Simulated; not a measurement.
# Ga2O3: properties of a relaxed candidate, part 4 of 4

The task, for Ga2O3: compute bands, density of states and charges, tighten the relaxation and compute its phonons.

DFT PBE, scalar-relativistic, plane waves, PAW. Earlier steps stand in the parts before.

## 5. Phonons on a q mesh

The input, input.yaml:

```yaml
crystal:
  lattice:
    - [2.5288764692, 1.4600475102, 4.5410773795]
    - [-2.5288764692, 1.4600475102, 4.5410773795]
    - [0.0, -2.9200950204, 4.5410773795]
  atoms:
    - { symbol: Ga, position: [0.3558426901, 0.3558426901, 0.3558426901] }
    - { symbol: Ga, position: [0.1441573099, 0.1441573099, 0.1441573099] }
    - { symbol: Ga, position: [0.6441573099, 0.6441573099, 0.6441573099] }
    - { symbol: Ga, position: [0.8558426901, 0.8558426901, 0.8558426901] }
    - { symbol: O, position: [0.5531291591, 0.9468708409, 0.25] }
    - { symbol: O, position: [0.25, 0.5531291591, 0.9468708409] }
    - { symbol: O, position: [0.9468708409, 0.25, 0.5531291591] }
    - { symbol: O, position: [0.4468708409, 0.0531291591, 0.75] }
    - { symbol: O, position: [0.75, 0.4468708409, 0.0531291591] }
    - { symbol: O, position: [0.0531291591, 0.75, 0.4468708409] }
basis:
  ecutwfc: 420
kpoints:
  mp_grid: { grid: [6, 6, 6] }
hamiltonian:
  xc: pbe
scf:
  occupations: { method: fixed }
output:
  eigenvalues: true
phonons:
  method: dfpt
  dielectric: true
  rigid_motions: translations
  eigenvectors: true
  qmesh: [2, 2, 2]
  temperatures: { t_max: 1000, t_step: 100 }
  qpath:
    path:
      - [[0.0, 0.0, 0.0], [0.5, 0.5, 0.5], [0.76441656, 0.23558344, 0.5]]
      - [[0.5, -0.23558344, 0.23558344], [0.5, 0.0, 0.0], [0.0, 0.0, 0.0], [0.36779172, -0.36779172, 0.0]]
      - [[0.63220828, 0.0, 0.36779172], [0.5, 0.0, 0.5], [0.0, 0.0, 0.0]]
    npoints: 8
```

Launch:

```bash
> dft run input.yaml --threads 1 --pin off --max-ram 2560MiB --backend cpu --events-out ev --progress --plain --runs-dir out
```

The log of the run:

```text
Warning: phonons: the dynamical matrix that this run interpolates holds no multipole term above the dipole-dipole one, and a site of this crystal is no centre of inversion, so its interpolated transverse optical and acoustic branches and sound speeds can stay off near Gamma, and the density of states and the thermodynamics with them. What a run solves at a wave vector of phonons.qpoints, Gamma apart, where the deck admits one, is free of this, and under fd what a larger phonons.supercell samples
Warning: RAYON_NUM_THREADS=1 ignored (pool sized by the plan → 1); use --threads N
Engine: dft, x86_64-unknown-linux-gnu
Pseudopotentials: kind: paw
Pseudopotential: Ga, paw, valence charge 13, recommended cutoff 420 eV (normal), Ga.paw
Pseudopotential: O, paw, valence charge 6, recommended cutoff 420 eV (normal), O.paw
Functional definition: PBE
  parameter kappa = 0.804
  parameter beta = 0.06672455060314922
  exchange = pbe_x(kappa = kappa, mu = beta*pi^2/3)
  correlation = pbe_c(beta = beta)
Crystal: 10 atoms, lattice volume = 100.602 Å³
Basis set: ecut = 420 eV, 1929 PW (Γ), exchange–correlation on 80×80×80 points (8 copies of the dense FFT grid, shifted against one another)
Bands: 54, of which v1, the nominal top of the filled ones, is band 44 counted from 1 (43 counted from 0)
Symmetry: 12 space group operations
k-points: 112 of 216 (irreducible under 1 space group operation, time reversal used)
Non-local potential: Ga, projectors of the file, l = 0: 2, l = 1: 2, l = 2: 3, l = 3: 1
Non-local potential: O, projectors of the file, l = 0: 2, l = 1: 2, l = 2: 1
PAW form: soft (Blöchl's): semilocal exchange-correlation on the pseudo side does not see the compensation charge
PAW one-centre angular grid: Ga, 590 points (default); XC on 64 Gauss nodes
PAW one-centre angular grid: O, 110 points (default); XC on 64 Gauss nodes
Initial density: superposition of atomic densities (neutral atoms: chi_scale 0, normalization atom), corrected by the library's trained network
Initial wavefunctions: pseudopotential atomic-orbital guess
Functional: x = pbe(κ = 0.804, μ = 0.2195149727645171), c = pbe(β = 0.06672455060314922)
SCF iter   1: F=—  HF=-18539.813392 eV  |F-HF|=—  |Δ(HF+E_count)|=         —  Δρ=1.06e-3  dr2=2.76e-4  ethr=1.77e-3  ⟨swp⟩=5.0  Hψ=18799  notcnv=0  defer=875
preconditioner: auto → Resta (q_TF=auto, 2.668 Å⁻¹)  ε∞=4.8  [insulator: Δε(μ)=2.396 eV  Ē_g=17.820 eV  n_scr=26 (ndim 8)  ℏωp=34.7 eV  f_vac=0.017  ε∞_Penn≈4.8]
SCF iter   2: F=—  HF=-18539.813732 eV  |F-HF|=—  |Δ(HF+E_count)|=   3.40e-4  Δρ=5.80e-4  dr2=7.64e-5  ethr=3.14e-7  ⟨swp⟩=2.6  Hψ=13026  notcnv=0  defer=896
SCF iter   3: F=—  HF=-18539.814169 eV  |F-HF|=—  |Δ(HF+E_count)|=   4.37e-4  Δρ=1.76e-4  dr2=1.45e-5  ethr=8.68e-8  ⟨swp⟩=2.0  Hψ=10462  notcnv=0  defer=801
SCF iter   4: F=—  HF=-18539.814175 eV  |F-HF|=—  |Δ(HF+E_count)|=   5.98e-6  Δρ=4.59e-5  dr2=1.04e-6  ethr=1.65e-8  ⟨swp⟩=2.0  Hψ=9788  notcnv=0  defer=544
SCF iter   5: F=—  HF=-18539.814180 eV  |F-HF|=—  |Δ(HF+E_count)|=   4.76e-6  Δρ=1.33e-5  dr2=1.16e-7  ethr=1.18e-9  ⟨swp⟩=2.0  Hψ=10459  notcnv=0  defer=524
SCF iter   6: F=—  HF=-18539.814180 eV  |F-HF|=—  |Δ(HF+E_count)|=   2.96e-7  Δρ=6.77e-6  dr2=3.58e-8  ethr=1.31e-10  ⟨swp⟩=2.0  Hψ=10460  notcnv=0  defer=525
SCF iter   7: F=—  HF=-18539.814180 eV  |F-HF|=—  |Δ(HF+E_count)|=   1.75e-8  Δρ=1.64e-6  dr2=2.80e-9  ethr=4.06e-11  ⟨swp⟩=2.0  Hψ=10460  notcnv=0  defer=525
SCF iter   8: F=—  HF=-18539.814180 eV  |F-HF|=—  |Δ(HF+E_count)|=   1.99e-9  Δρ=4.20e-7  dr2=2.16e-10  ethr=3.18e-12  ⟨swp⟩=2.3  Hψ=10548  notcnv=0  defer=525
SCF iter   9: F=-18539.814180 eV  HF=-18539.814180 eV  |F-HF|=1.46e-11  |Δ(HF+E_count)|=  4.00e-11  Δρ=1.20e-7  dr2=1.12e-11  ethr=1.00e-12  ⟨swp⟩=13.1  Hψ=36094  notcnv=0
SCF 1 converged in 9 iterations: F = -18539.814180 eV  dr2 = 1.12e-11
NSCF: frozen V_eff on 6 k-points
DFPT response loops at Γ: preconditioner auto → Resta (q_TF=auto, 2.668 Å⁻¹)  ε∞=5.0 (no band partly filled); β = 1.00, the filter's whole step (`scf.mixing.beta` (0.50) is not read by the response loops at its default; to damp them type it under 1.00, their step now; it binds the ground state too); Broyden in place of MSR1
the run's response loops start from zero, take more passes and end by a threshold: the memory limit or budget leaves too little room for the subspace of the ground state's own states beside the solves, or none could be made (phonons.method)
── the response to a field inside a basis, on 6×6×6 k-points: an SCF that follows is theirs, and a resumed run solves both again ──
Bands: 45, of which v1, the nominal top of the filled ones, is band 44 counted from 1 (43 counted from 0)
k-points: 28 of 216
Initial density: handed on by an earlier stage of this run
Initial wavefunctions: pseudopotential atomic-orbital guess (no wavefunctions were taken with the density)
Eigensolver: Dense (28 Hₖ)
SCF iter   1: F=—  HF=-18539.446811 eV  |F-HF|=—  |Δ(HF+E_count)|=         —  Δρ=7.76e-4  dr2=1.63e-4  ethr=1.00e-1
preconditioner: auto → Resta (q_TF=auto, 2.668 Å⁻¹)  ε∞=6.9  [insulator: Δε(μ)=2.650 eV  Ē_g=14.354 eV  n_scr=26 (ndim 8)  ℏωp=34.7 eV  f_vac=0.018  ε∞_Penn≈6.9]
SCF iter   2: F=—  HF=-18539.446943 eV  |F-HF|=—  |Δ(HF+E_count)|=   1.32e-4  Δρ=4.27e-4  dr2=5.10e-5  ethr=1.85e-7
SCF iter   3: F=—  HF=-18539.447009 eV  |F-HF|=—  |Δ(HF+E_count)|=   6.67e-5  Δρ=9.39e-5  dr2=5.98e-6  ethr=5.79e-8
SCF iter   4: F=—  HF=-18539.447006 eV  |F-HF|=—  |Δ(HF+E_count)|=   3.22e-6  Δρ=2.77e-5  dr2=5.29e-7  ethr=6.80e-9
SCF iter   5: F=—  HF=-18539.447007 eV  |F-HF|=—  |Δ(HF+E_count)|=   7.20e-7  Δρ=1.18e-5  dr2=1.46e-7  ethr=6.01e-10
SCF iter   6: F=-18539.447007 eV  HF=-18539.447007 eV  |F-HF|=1.02e-9  |Δ(HF+E_count)|=   1.50e-8  Δρ=3.15e-6  dr2=1.34e-8  ethr=1.66e-10
SCF 1 converged in 6 iterations: F = -18539.447007 eV  dr2 = 1.34e-8
DFPT response loops at Γ: preconditioner auto → Resta (q_TF=auto, 2.668 Å⁻¹)  ε∞=4.8 (no band partly filled); β = 1.00, the filter's whole step (`scf.mixing.beta` (0.50) is not read by the response loops at its default; to damp them type it under 1.00, their step now; it binds the ground state too); Broyden in place of MSR1
NSCF: frozen V_eff on 32 k-points
NSCF: frozen V_eff on 32 k-points
DFPT response loops at q = (0, 0, -0.5) (fractional): preconditioner auto → Resta (q_TF=auto, 2.668 Å⁻¹)  ε∞=5.0 (no band partly filled); β = 1.00, the filter's whole step (`scf.mixing.beta` (0.50) is not read by the response loops at its default; to damp them type it under 1.00, their step now; it binds the ground state too); Anderson in place of MSR1
```

It took 35 min on 1 thread of Intel Xeon Platinum 8259CL at 2.50GHz (Skylake/Cascade Lake), shared host.

The run hit its time limit, so its numbers aren't used.

## 6. Zone-centre modes

Changes to input.yaml since step 5:

```diff
@@ -31,9 +31 @@
   eigenvectors: true
-  qmesh: [2, 2, 2]
-  temperatures: { t_max: 1000, t_step: 100 }
-  qpath:
-    path:
-      - [[0.0, 0.0, 0.0], [0.5, 0.5, 0.5], [0.76441656, 0.23558344, 0.5]]
-      - [[0.5, -0.23558344, 0.23558344], [0.5, 0.0, 0.0], [0.0, 0.0, 0.0], [0.36779172, -0.36779172, 0.0]]
-      - [[0.63220828, 0.0, 0.36779172], [0.5, 0.0, 0.5], [0.0, 0.0, 0.0]]
-    npoints: 8
```

Launch:

```bash
> dft run input.yaml --threads 1 --pin off --max-ram 2560MiB --backend cpu --events-out ev --progress --plain --runs-dir out
```

The log of the run:

```text
Warning: RAYON_NUM_THREADS=1 ignored (pool sized by the plan → 1); use --threads N
[... 9 set-up lines as earlier in the session ...]
Crystal: 10 atoms, lattice volume = 100.602 Å³
Basis set: ecut = 420 eV, 1929 PW (Γ), exchange–correlation on 80×80×80 points (8 copies of the dense FFT grid, shifted against one another)
Bands: 54, of which v1, the nominal top of the filled ones, is band 44 counted from 1 (43 counted from 0)
[... 1 set-up line as earlier in the session ...]
k-points: 112 of 216 (irreducible under 1 space group operation, time reversal used)
[... 8 set-up lines as earlier in the session ...]
SCF iter   1: F=—  HF=-18539.813392 eV  |F-HF|=—  |Δ(HF+E_count)|=         —  Δρ=1.06e-3  dr2=2.76e-4  ethr=1.77e-3  ⟨swp⟩=5.0  Hψ=18799  notcnv=0  defer=875
preconditioner: auto → Resta (q_TF=auto, 2.668 Å⁻¹)  ε∞=4.8  [insulator: Δε(μ)=2.396 eV  Ē_g=17.820 eV  n_scr=26 (ndim 8)  ℏωp=34.7 eV  f_vac=0.017  ε∞_Penn≈4.8]
SCF iter   2: F=—  HF=-18539.813732 eV  |F-HF|=—  |Δ(HF+E_count)|=   3.40e-4  Δρ=5.80e-4  dr2=7.64e-5  ethr=3.14e-7  ⟨swp⟩=2.6  Hψ=13026  notcnv=0  defer=896
SCF iter   3: F=—  HF=-18539.814169 eV  |F-HF|=—  |Δ(HF+E_count)|=   4.37e-4  Δρ=1.76e-4  dr2=1.45e-5  ethr=8.68e-8  ⟨swp⟩=2.0  Hψ=10462  notcnv=0  defer=801
SCF iter   4: F=—  HF=-18539.814175 eV  |F-HF|=—  |Δ(HF+E_count)|=   5.98e-6  Δρ=4.59e-5  dr2=1.04e-6  ethr=1.65e-8  ⟨swp⟩=2.0  Hψ=9788  notcnv=0  defer=544
SCF iter   5: F=—  HF=-18539.814180 eV  |F-HF|=—  |Δ(HF+E_count)|=   4.76e-6  Δρ=1.33e-5  dr2=1.16e-7  ethr=1.18e-9  ⟨swp⟩=2.0  Hψ=10459  notcnv=0  defer=524
SCF iter   6: F=—  HF=-18539.814180 eV  |F-HF|=—  |Δ(HF+E_count)|=   2.96e-7  Δρ=6.77e-6  dr2=3.58e-8  ethr=1.31e-10  ⟨swp⟩=2.0  Hψ=10460  notcnv=0  defer=525
SCF iter   7: F=—  HF=-18539.814180 eV  |F-HF|=—  |Δ(HF+E_count)|=   1.75e-8  Δρ=1.64e-6  dr2=2.80e-9  ethr=4.06e-11  ⟨swp⟩=2.0  Hψ=10460  notcnv=0  defer=525
SCF iter   8: F=—  HF=-18539.814180 eV  |F-HF|=—  |Δ(HF+E_count)|=   1.99e-9  Δρ=4.20e-7  dr2=2.16e-10  ethr=3.18e-12  ⟨swp⟩=2.3  Hψ=10548  notcnv=0  defer=525
SCF iter   9: F=-18539.814180 eV  HF=-18539.814180 eV  |F-HF|=1.46e-11  |Δ(HF+E_count)|=  4.00e-11  Δρ=1.20e-7  dr2=1.12e-11  ethr=1.00e-12  ⟨swp⟩=13.1  Hψ=36094  notcnv=0
SCF 1 converged in 9 iterations: F = -18539.814180 eV  dr2 = 1.12e-11
NSCF: frozen V_eff on 6 k-points
DFPT response loops at Γ: preconditioner auto → Resta (q_TF=auto, 2.668 Å⁻¹)  ε∞=5.0 (no band partly filled); β = 1.00, the filter's whole step (`scf.mixing.beta` (0.50) is not read by the response loops at its default; to damp them type it under 1.00, their step now; it binds the ground state too); Broyden in place of MSR1
the run's response loops start from zero, take more passes and end by a threshold: the memory limit or budget leaves too little room for the subspace of the ground state's own states beside the solves, or none could be made (phonons.method)
```

Wall time 12 min (1 thread of Intel Xeon Platinum 8259CL at 2.50GHz (Skylake/Cascade Lake), shared host).

The run hit its time limit, so its numbers aren't used.

## 7. Results

What follows sums up all 4 parts.

| quantity | value |
| --- | --- |
| gap | 2.40 eV, indirect on the path |
| Bader charges | Ga +1.89, O -1.26 e |

The gap is 2.40 eV, with the valence top between Γ and S0 and the conduction bottom at Γ on the path. Of the projected weight, the top eV of the valence band is O 2p (95 %), and the lowest eV of the conduction band Ga 4s (48 %) and O 2s (32 %). By Bader's charges (1.9 e at most) the bonding is polar. Measured lattice constant a of Ga2O3: 4.982 Å (a printed reference work, monograph). This calculation gives 5.058 Å (+1.5 %). That is the cell relaxed with PBE. A measured lattice constant c of Ga2O3 is 13.433 Å (a printed reference work, monograph); the calculated 13.623 Å misses it by +1.4 %. The calculation is for a static lattice.
